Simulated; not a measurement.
# C₂: energies up the ladder

Aim: energies up the ladder, for C₂, with the cost of each level.

Method: the levels named in each step.

**What was measured.**

Q: What is the electron affinity?
A: Photoelectron imaging of mass-selected C$_2^-$ at 355 nm gives an adiabatic value of $3.2727 \pm 0.0004$ eV, from a fitted band origin [1]. Zero-point energy raises it by roughly 0.005 eV over the difference between the potential minima, well beyond the error bar.

Q: How far above the ground state is the first excited state?
A: The $a\,^3\Pi_u$ term energy $T_e$ is $718.318 \pm 0.001$ cm$^{-1}$, quoted from flame-emission work and used to calibrate the electron affinity [1].

Q: What is the vibrational frequency?
A: The harmonic constant $\omega_e$ of the ground state, quoted from earlier work, is $1854.5 \pm 0.8$ cm$^{-1}$ [1].

Q: How strong is the bond?
A: A measured dissociation energy of 602 kJ/mol is quoted [1]. Counted from the lowest vibrational level, a dissociation energy is about 11 kJ/mol smaller than the well depth.

Q: Where does C$_2$ absorb in the ultraviolet?
A: In neon ice at 6.5 K, the 0–0 transition from the ground state to the $D\,^1\Sigma_u^+$ state (Mulliken system) appears at 232.2 nm [3]. In solid argon, a band assigned to C$_2$ from earlier literature lies at 238.5 nm [2]. The different hosts probably account for the gap.

Sources

[1] "The dicarbon bonding puzzle viewed with photoelectron imaging" (2019, doi:10.1038/s41467-019-13039-y)
[2] "Laboratory experiments on the low temperature formation of carbonaceous grains in the ISM" (2017, arXiv:1710.08445)
[3] "Separate silicate and carbonaceous solids formed from mixed atomic and molecular species diffusing in neon ice" (2020, arXiv:2002.10728)

The values used for the comparison:

A printed reference work, textbook reports, for the gas of C2: rotational constant 1.8198 cm⁻¹.

The runs below are set against these values where they give the same quantity.

## 1. The structure to begin with

Bond lengths: C1–C2 1.161 Å.

Structure file:

```xyz
2

C     0.0000    0.0000    0.0000
C     0.0000    0.0000    1.1607
```

## 2. A rough first relaxation, PBE-D4/def2-SVP

File input.yaml:

```yaml
crystal:
  periodic: [false, false, false]
  atoms:
    - { symbol: C, position_ang: [0.0, 0.0, 0.0] }
    - { symbol: C, position_ang: [0.0, 0.0, 1.1607] }
basis:
  gaussian: { orbitals: def2-SVP }
hamiltonian:
  xc: pbe
  dispersion: d4
relax:
  f_tol: 0.03
  max_steps: 200
```

Started as:

```sh
$ dft run input.yaml --threads 1 --pin off --max-ram 2560MiB --backend cpu --events-out ev --progress --plain --runs-dir out
```

The program printed (excerpt; [...] marks lines left out):

```text
Warning: RAYON_NUM_THREADS=1 ignored (pool sized by the plan → 1); use --threads N
[...]
Functional definition: PBE
[...]
316 factors; their error is unknown
[...]
mean field -2060.29786672 eV, -75.7145500820 hartree, gradient 6.1e-7 eV, S^2 0.000000; 0 other end points of the search recorded, 0 dependent functions left out
[...]
reference -2060.29788250 eV, -75.7145506617 hartree; 6, 6 occupied and 22, 22 virtual orbitals, 316 factors
relax step   1: F+E_penalty+E_count = -2060.31323387 eV  Δ(F+E_penalty+E_count) = +0.000e0 eV  max|allowed force component| = 1.132e1 eV/Å  Δτ_max = 0.0000 Å  (28 SCF iters, accepted)
[...]
relax step   3: F+E_penalty+E_count = -2060.85307732 eV  Δ(F+E_penalty+E_count) = -1.809e-3 eV  max|allowed force component| = 9.414e-2 eV/Å  Δτ_max = 0.0028 Å  (26 SCF iters, accepted)
[...]
relax step   4: F+E_penalty+E_count = -2060.85313438 eV  Δ(F+E_penalty+E_count) = -5.706e-5 eV  max|allowed force component| = 1.197e-3 eV/Å  Δτ_max = 0.0006 Å  (18 SCF iters, accepted)
316 factors; their error is unknown
mean field -2060.83777493 eV, -75.7343913426 hartree, gradient 6.8e-5 eV, S^2 0.000000; 2 other end points of the search recorded, 0 dependent functions left out
[...]
reference -2060.83779053 eV, -75.7343919159 hartree; 6, 6 occupied and 22, 22 virtual orbitals, 316 factors
Total energy: -2060.85314998 eV, -75.7349563653 hartree
Atom 0 at     0.000000    -0.000000    -0.053008 Å, force    -0.000000    -0.000000    -0.001197 eV/Å
Atom 1 at    -0.000000     0.000000     1.213708 Å, force     0.000000     0.000000     0.001197 eV/Å
Dipole moment:     0.000000     0.000000     0.000000 e Å
```

It took 1.7 s on 1 thread of Arm Neoverse V1, shared host; peak memory 0.073 GiB.

The steps of the relaxation:

| step | energy from step 1 (eV) | largest force component (eV/Å) |
| --- | --- | --- |
| 1 | 0.0000 | 11.3165 |
| 2 | -0.5380 | 0.5445 |
| 3 | -0.5398 | 0.0941 |
| 4 | -0.5399 | 0.0012 |

Step 1 is the start.

Before: Bond lengths: C1–C2 1.161 Å.

After: Bond lengths: C1–C2 1.267 Å.

## 3. Relaxation, PBE0-D4/def2-TZVPP

File input.yaml:

```yaml
crystal:
  periodic: [false, false, false]
  atoms:
    - { symbol: C, position_ang: [0.0, 0.0, -0.05300793] }
    - { symbol: C, position_ang: [0.0, 0.0, 1.21370793] }
basis:
  gaussian: { orbitals: def2-TZVPP }
hamiltonian:
  xc: pbe0
  dispersion: d4
relax:
  f_tol: 0.002
  max_steps: 150
```

Started as:

```sh
$ dft run input.yaml --threads 1 --pin off --max-ram 2560MiB --backend cpu --events-out ev --progress --plain --runs-dir out
```

The program printed (excerpt; [...] marks lines left out):

```text
Warning: RAYON_NUM_THREADS=1 ignored (pool sized by the plan → 1); use --threads N
[...]
Functional definition: PBE0
[...]
360 factors; their error is unknown
[...]
mean field -2062.67723111 eV, -75.8019901105 hartree, gradient 1.6e-5 eV, S^2 0.000000; 1 other end points of the search recorded, 0 dependent functions left out
[...]
reference -2062.67724949 eV, -75.8019907857 hartree; 6, 6 occupied and 56, 56 virtual orbitals, 360 factors
relax step   1: F+E_penalty+E_count = -2062.68973644 eV  Δ(F+E_penalty+E_count) = +0.000e0 eV  max|allowed force component| = 1.538e0 eV/Å  Δτ_max = 0.0000 Å  (56 SCF iters, accepted)
[...]
relax step   4: F+E_penalty+E_count = -2062.70586154 eV  Δ(F+E_penalty+E_count) = -4.492e-7 eV  max|allowed force component| = 6.294e-3 eV/Å  Δτ_max = 0.0001 Å  (21 SCF iters, accepted)
[...]
relax step   5: F+E_penalty+E_count = -2062.70586178 eV  Δ(F+E_penalty+E_count) = -2.481e-7 eV  max|allowed force component| = 4.830e-7 eV/Å  Δτ_max = 0.0000 Å  (34 SCF iters, accepted)
360 factors; their error is unknown
[...]
mean field -2062.69335538 eV, -75.8025826664 hartree, gradient 2.0e-5 eV, S^2 0.000000; 2 other end points of the search recorded, 0 dependent functions left out
[...]
reference -2062.69337362 eV, -75.8025833369 hartree; 6, 6 occupied and 56, 56 virtual orbitals, 360 factors
Total energy: -2062.70588003 eV, -75.8030429388 hartree
Atom 0 at    -0.000000    -0.000000    -0.042742 Å, force    -0.000000     0.000000    -0.000001 eV/Å
Atom 1 at     0.000000     0.000000     1.203442 Å, force     0.000000    -0.000000     0.000001 eV/Å
Dipole moment:     0.000000    -0.000000     0.000000 e Å
```

Wall time 3.1 s (1 thread of Arm Neoverse V1, shared host); peak memory 0.09 GiB.

The steps of the relaxation:

| step | energy from step 1 (eV) | largest force component (eV/Å) |
| --- | --- | --- |
| 1 | 0.0000 | 1.5379 |
| 2 | -0.0157 | 0.2456 |
| 3 | -0.0161 | 0.0106 |
| 4 | -0.0161 | 0.0063 |
| 5 | -0.0161 | 0.0000 |

Step 1 is the start.

Before: Bond lengths: C1–C2 1.267 Å.

After: Bond lengths: C1–C2 1.246 Å.

## 4. Frequencies, PBE0-D4/def2-TZVPP

File input.yaml:

```yaml
crystal:
  periodic: [false, false, false]
  atoms:
    - { symbol: C, position_ang: [0.0, 0.0, -0.04274242] }
    - { symbol: C, position_ang: [0.0, 0.0, 1.20344242] }
basis:
  gaussian: { orbitals: def2-TZVPP }
hamiltonian:
  xc: pbe0
  dispersion: d4
phonons: {}
```

Started as:

```sh
$ dft run input.yaml --threads 1 --pin off --max-ram 2560MiB --backend cpu --events-out ev --progress --plain --runs-dir out
```

The program printed (excerpt; [...] marks lines left out):

```text
Warning: RAYON_NUM_THREADS=1 ignored (pool sized by the plan → 1); use --threads N
[...]
[... 1 set-up line as earlier in the session ...]
[...]
360 factors; their error is unknown
[...]
mean field -2062.69335538 eV, -75.8025826664 hartree, gradient 2.9e-5 eV, S^2 0.000000; 1 other end points of the search recorded, 0 dependent functions left out
[...]
reference -2062.69337362 eV, -75.8025833369 hartree; 6, 6 occupied and 56, 56 virtual orbitals, 360 factors
[...]
360 factors; their error is unknown
mean field -2062.69335538 eV, -75.8025826664 hartree, gradient 1.3e-6 eV, S^2 0.000000; 0 other end points of the search recorded, 0 dependent functions left out
[...]
reference -2062.69337362 eV, -75.8025833369 hartree; 6, 6 occupied and 56, 56 virtual orbitals, 360 factors
[...]
360 factors; their error is unknown
[...]
reference -2062.69337362 eV, -75.8025833369 hartree; 6, 6 occupied and 56, 56 virtual orbitals, 360 factors
[...]
360 factors; their error is unknown
mean field -2062.69310461 eV, -75.8025734507 hartree, gradient 1.3e-6 eV, S^2 0.000000; 0 other end points of the search recorded, 0 dependent functions left out
[...]
reference -2062.69312283 eV, -75.8025741205 hartree; 6, 6 occupied and 56, 56 virtual orbitals, 360 factors
[...]
360 factors; their error is unknown
[...]
mean field -2062.69310742 eV, -75.8025735541 hartree, gradient 1.3e-6 eV, S^2 0.000000; 0 other end points of the search recorded, 0 dependent functions left out
[...]
reference -2062.69312568 eV, -75.8025742251 hartree; 6, 6 occupied and 56, 56 virtual orbitals, 360 factors
Total energy: -2062.70588003 eV, -75.8030429388 hartree
Atom 0 at     0.000000     0.000000    -0.042742 Å, force    -0.000000     0.000000    -0.000005 eV/Å
Atom 1 at     0.000000     0.000000     1.203442 Å, force     0.000000    -0.000000     0.000005 eV/Å
Dipole moment:     0.000000    -0.000000    -0.000000 e Å
Vibrations: 1900.88 cm⁻¹, zero-point energy 0.117839 eV
```

It took 3 s on 1 thread of Arm Neoverse V1, shared host; peak memory 0.088 GiB.

Harmonic frequencies (cm⁻¹; negative: imaginary): 1901.

## 5. Single point, PBE-D4/def2-TZVPP

Edit input.yaml of step 4 so:

```diff
@@ -8,4 +8,3 @@
 hamiltonian:
-  xc: pbe0
+  xc: pbe
   dispersion: d4
-phonons: {}
```

Started as:

```sh
$ dft run input.yaml --threads 1 --pin off --max-ram 2560MiB --backend cpu --events-out ev --progress --plain --runs-dir out
```

The program printed:

```text
Warning: RAYON_NUM_THREADS=1 ignored (pool sized by the plan → 1); use --threads N
Engine: dft, aarch64-unknown-linux-gnu
[... 1 set-up line as earlier in the session ...]
  parameter kappa = 0.804
  parameter beta = 0.06672455060314922
  exchange = pbe_x(kappa = kappa, mu = beta*pi^2/3)
  correlation = pbe_c(beta = beta)
360 factors; their error is unknown
mean field evaluation 1: about -2060.1763 eV, gradient 3.4e1 eV
mean field evaluation 2: about -2057.5690 eV, gradient 3.7e1 eV
mean field evaluation 4: about -2060.5417 eV, gradient 1.5e1 eV
mean field evaluation 8: about -2060.5375 eV, gradient 1.5e1 eV
mean field evaluation 16: about -2060.5409 eV, gradient 1.4e1 eV
mean field -2063.20492789 eV, -75.8213826095 hartree, gradient 2.0e-5 eV, S^2 0.000000; 1 other end points of the search recorded, 0 dependent functions left out
reference -2063.20495199 eV, -75.8213834951 hartree; 6, 6 occupied and 56, 56 virtual orbitals, 360 factors
Total energy: -2063.22031323 eV, -75.8219480101 hartree
```

Run time: 0.45 s. Hardware: 1 thread of Arm Neoverse V1, shared host; peak memory 0.072 GiB.

## 6. Single point, r2SCAN-D4/def2-TZVPP

Edit input.yaml of step 5 so:

```diff
@@ -8,3 +8,3 @@
 hamiltonian:
-  xc: pbe
+  xc: r2scan
   dispersion: d4
```

Started as:

```sh
$ dft run input.yaml --threads 1 --pin off --max-ram 2560MiB --backend cpu --events-out ev --progress --plain --runs-dir out
```

The program printed:

```text
Warning: RAYON_NUM_THREADS=1 ignored (pool sized by the plan → 1); use --threads N
[... 1 set-up line as earlier in the session ...]
Functional definition: r2SCAN
  parameter k0 = 0.174
  parameter k1 = 0.065
  parameter a1 = 4.9479
  exchange = r2scan_x(k0 = k0, k1 = k1, a1 = a1)
  correlation = r2scan_c
360 factors; their error is unknown
mean field evaluation 1: about -2061.9478 eV, gradient 3.0e1 eV
mean field evaluation 2: about -2060.3606 eV, gradient 3.0e1 eV
mean field evaluation 4: about -2064.2750 eV, gradient 1.3e0 eV
mean field evaluation 8: about -2064.2813 eV, gradient 4.3e-2 eV
mean field evaluation 16: about -2062.1037 eV, gradient 1.3e1 eV
mean field -2064.28127112 eV, -75.8609374936 hartree, gradient 1.2e-5 eV, S^2 0.000000; 1 other end points of the search recorded, 0 dependent functions left out
reference -2064.28127852 eV, -75.8609377656 hartree; 6, 6 occupied and 56, 56 virtual orbitals, 360 factors
Total energy: -2064.28454957 eV, -75.8610579742 hartree
```

Run time: 1.1 s. Hardware: 1 thread of Arm Neoverse V1, shared host; peak memory 0.077 GiB.

## 7. Single point, B3LYP-D4/def2-TZVPP

Edit input.yaml of step 6 so:

```diff
@@ -8,3 +8,3 @@
 hamiltonian:
-  xc: r2scan
+  xc: { name: B3LYP }
   dispersion: d4
```

Started as:

```sh
$ dft run input.yaml --threads 1 --pin off --max-ram 2560MiB --backend cpu --events-out ev --progress --plain --runs-dir out
```

The program printed:

```text
Warning: RAYON_NUM_THREADS=1 ignored (pool sized by the plan → 1); use --threads N
[... 1 set-up line as earlier in the session ...]
Functional definition: B3LYP
  parameter a0 = 0.2
  parameter ax = 0.72
  parameter ac = 0.81
  exchange = (1 - a0 - ax)*slater_x + ax*b88_x + a0*exact_x
  correlation = (1 - ac)*vwn_rpa_c + ac*lyp_c
360 factors; their error is unknown
mean field evaluation 1: about -2063.7851 eV, gradient 2.7e1 eV
mean field evaluation 2: about -2064.1142 eV, gradient 2.4e1 eV
mean field evaluation 4: about -2065.5879 eV, gradient 1.1e-1 eV
mean field evaluation 8: about -2065.5982 eV, gradient 7.7e-3 eV
mean field evaluation 16: about -2065.5723 eV, gradient 1.1e0 eV
mean field -2065.59822352 eV, -75.9093346016 hartree, gradient 1.9e-5 eV, S^2 0.000000; 1 other end points of the search recorded, 0 dependent functions left out
reference -2065.59838673 eV, -75.9093405994 hartree; 6, 6 occupied and 56, 56 virtual orbitals, 360 factors
Total energy: -2065.62364360 eV, -75.9102687722 hartree
```

Run time: 0.57 s. Hardware: 1 thread of Arm Neoverse V1, shared host; peak memory 0.077 GiB.

[end of part 1 of 2]
